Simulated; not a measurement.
# HNO2 (nitrous acid) at CCSD/STO-3G

What is the energy change on altering one bond length of HNO2 (nitrous acid) at CCSD/STO-3G? 

Program for the calculation: unnamed code.

54 further runs of the same task are left out: 1 that didn't finish, 53 set aside as unsound or not needed.

**Experimental background.**

Nitrous acid has planar trans and cis conformers, which need separate calculations. For the ideal gas at 0 K, a reference work gives formation enthalpies from the elements of $-17.37 \pm 0.32$ kcal/mol (trans) and $-16.85 \pm 0.32$ kcal/mol (cis) [1]. Another compilation gives $-78.66$ and $-76.57$ kJ/mol, respectively, for the gas [2]; these fit room temperature rather than 0 K, since the thermal shift makes the formation enthalpy more negative by roughly 6 kJ/mol. Both place trans lower, by $0.52$ kcal/mol [1] and $2.09$ kJ/mol [2]. Zero-point energy makes the 0 K formation enthalpies less negative than static reaction energies, by roughly 5 kcal/mol. The total dipole moment of the gas-phase cis conformer is compiled as $1.423$ D [4].

Infrared spectra were taken at 11 K in solid argon, on material sublimed from electron-irradiated ice and redeposited with the argon; both conformers were identified by comparison with literature band positions [3]. The trans lines include the O–H stretch at $3568.4$ cm$^{-1}$, the N=O stretch at $1688.1$ cm$^{-1}$ and, as the lower member of a close pair, the N–O–H bend at $1263.8$ cm$^{-1}$ [3]. For cis, the N=O stretch lies at $1632.8$ cm$^{-1}$ and the N–O stretch at $850.2$ cm$^{-1}$ [3]. These are anharmonic fundamentals of a molecule held in a matrix. A harmonic calculation should place the O–H stretch higher, by roughly 200 cm$^{-1}$, mostly through anharmonicity, with a smaller contribution from the lowering of this mode by argon.

Sources

[1] a printed reference work, on enthalpies of formation of small gas molecules
[2] a printed reference work, on thermochemical data and chemical exergy of inorganic compounds
[3] "VIZSLA -- Versatile Ice Zigzag Sublimation Setup for Laboratory Astrochemistry" (2021, arXiv:2107.00445)
[4] a printed reference work, on electric dipole moments of small molecules

This is context; the session makes no direct comparison.

**1. The system as given**

The species is HNO2 (4 atoms), meant as a singlet with charge 0. As SMILES, `O=NO`. Geometry: relaxed at GFN2-xTB.

Bond lengths: O1–N2 1.181 Å, N2–O3 1.392 Å, O3–H4 0.968 Å. Angles: O1–N2–O3 113.7°, N2–O3–H4 106.9°.

**2. A single-point energy at CCSD/STO-3G**

File job.yaml:

```yaml
crystal:
  periodic: [false, false, false]
  atoms:
    - {symbol: O, position_ang: [0.424700, 0.045690, 1.471310]}
    - {symbol: N, position_ang: [0.319310, -0.411420, 0.387280]}
    - {symbol: O, position_ang: [-0.357270, 0.415910, -0.505360]}
    - {symbol: H, position_ang: [-0.386730, -0.050180, -1.353230]}
basis:
  gaussian: {orbitals: STO-3G}
scf: {omitted_lower_state_checks: [cluster_reference, increment]}
accuracy: high
correlation: {method: ccsd, frozen_orbitals: {H: 0, "N": 1, O: 1}}
```

Command:

```bash
$ dft run job.yaml --threads 1 --pin off --max-ram 2610MiB --events-out events.jsonl --progress --plain --runs-dir runs
```

The log of the run, shortened:

```text
Warning: RAYON_NUM_THREADS=1 ignored (pool sized by the plan → 1); use --threads N
Functional definition: HF
  name "HF"
[...]
275 factors; integrals over basis functions are off by at most 3.2e-8 eV
[...]
mean field -5494.16654991 eV, -201.9068966295 hartree, gradient 1.9e-8 eV, S^2 0.000000; 0 other end points of the search recorded, 0 dependent functions left out; unrestricted orbitals would lower it
3 core orbitals not correlated: weight in the atoms' cores, before any rotation towards them, 1.000 or more for the frozen orbitals, at most 0.000 for the correlated occupied ones
reference -5494.16654991 eV, -201.9068966295 hartree; 9, 9 occupied and 4, 4 virtual orbitals, 275 factors
second order -4.37882143 eV of doubles, -0.00000000 eV of singles
cycle   1  -4.75624961 eV  change   -3.8e-1 eV  update   8.9e-2
[...]
cycle  23  -5.12238123 eV  change  -1.4e-11 eV  update  4.6e-10
Total energy: -5499.28893114 eV, -202.0951406676 hartree
Checks for a lower state left out: cluster_reference, increment
```

Wall time 0.1 s (1 thread of Intel Xeon Platinum 8559C (Emerald Rapids), shared host).

**3. The distorted shape at the same level**

File run.yaml:

```yaml
crystal:
  periodic: [false, false, false]
  atoms:
    - {symbol: O, position_ang: [0.593836, -0.161132, 1.694458]}
    - {symbol: N, position_ang: [0.488446, -0.618242, 0.610428]}
    - {symbol: O, position_ang: [-0.357270, 0.415910, -0.505360]}
    - {symbol: H, position_ang: [-0.386730, -0.050180, -1.353230]}
basis:
  gaussian:
    orbitals: STO-3G
correlation:
  method: ccsd
  frozen_orbitals: {H: 0, "N": 1, O: 1}
accuracy: high
scf:
  omitted_lower_state_checks: [cluster_reference, increment]
```

Command:

```bash
$ dft run run.yaml --threads 1 --pin off --max-ram 2610MiB --events-out events.jsonl --progress --plain --runs-dir runs
```

The log of the run, shortened:

```text
Warning: RAYON_NUM_THREADS=1 ignored (pool sized by the plan → 1); use --threads N
[... 2 set-up lines as earlier in the session ...]
[...]
273 factors; integrals over basis functions are off by at most 2.3e-8 eV
[...]
mean field -5492.59618046 eV, -201.8491866165 hartree, gradient 1.6e-8 eV, S^2 0.000000; 0 other end points of the search recorded, 0 dependent functions left out; unrestricted orbitals would lower it
3 core orbitals not correlated: weight in the atoms' cores, before any rotation towards them, 1.000 or more for the frozen orbitals, at most 0.000 for the correlated occupied ones
reference -5492.59618046 eV, -201.8491866165 hartree; 9, 9 occupied and 4, 4 virtual orbitals, 273 factors
second order -5.35997743 eV of doubles, -0.00000000 eV of singles
cycle   1  -5.73942080 eV  change   -3.8e-1 eV  update   1.3e-1
[...]
cycle  27  -6.32840360 eV  change  -3.1e-10 eV  update   1.2e-9
Total energy: -5498.92458406 eV, -202.0817511591 hartree
Checks for a lower state left out: cluster_reference, increment
```

It took 0.1 s on 1 thread of Intel Xeon Platinum 8559C (Emerald Rapids), shared host.

**4. Results**

At CCSD/STO-3G, 3 core orbitals frozen:

```
                                                         quantity          value
                                        first shape: total energy  -202.09514 Eh
         first shape: correlation energy (3 core orbitals frozen)     -188.2 mEh
                                       first shape: T1 diagnostic          0.019
                                    distorted shape: total energy  -202.08175 Eh
     distorted shape: correlation energy (3 core orbitals frozen)     -232.6 mEh
                                   distorted shape: T1 diagnostic          0.025
energy change with the N2–O3 bond stretched from 1.392 to 1.741 Å       0.364 eV
```

In words: With the N2–O3 bond stretched from 1.392 to 1.741 Å the energy rises by 0.36 eV (35.2 kJ/mol). The first shape isn't relaxed at this level, so the change isn't measured from a minimum. The minimal basis adds a large error of its own. The restricted solution (first shape) is unstable to spin breaking: an unrestricted one lies lower. The T1 diagnostic (distorted shape) of 0.025 is above the customary mark for such species, so a single reference may not serve. The restricted solution (distorted shape) is unstable to spin breaking: an unrestricted one lies lower.
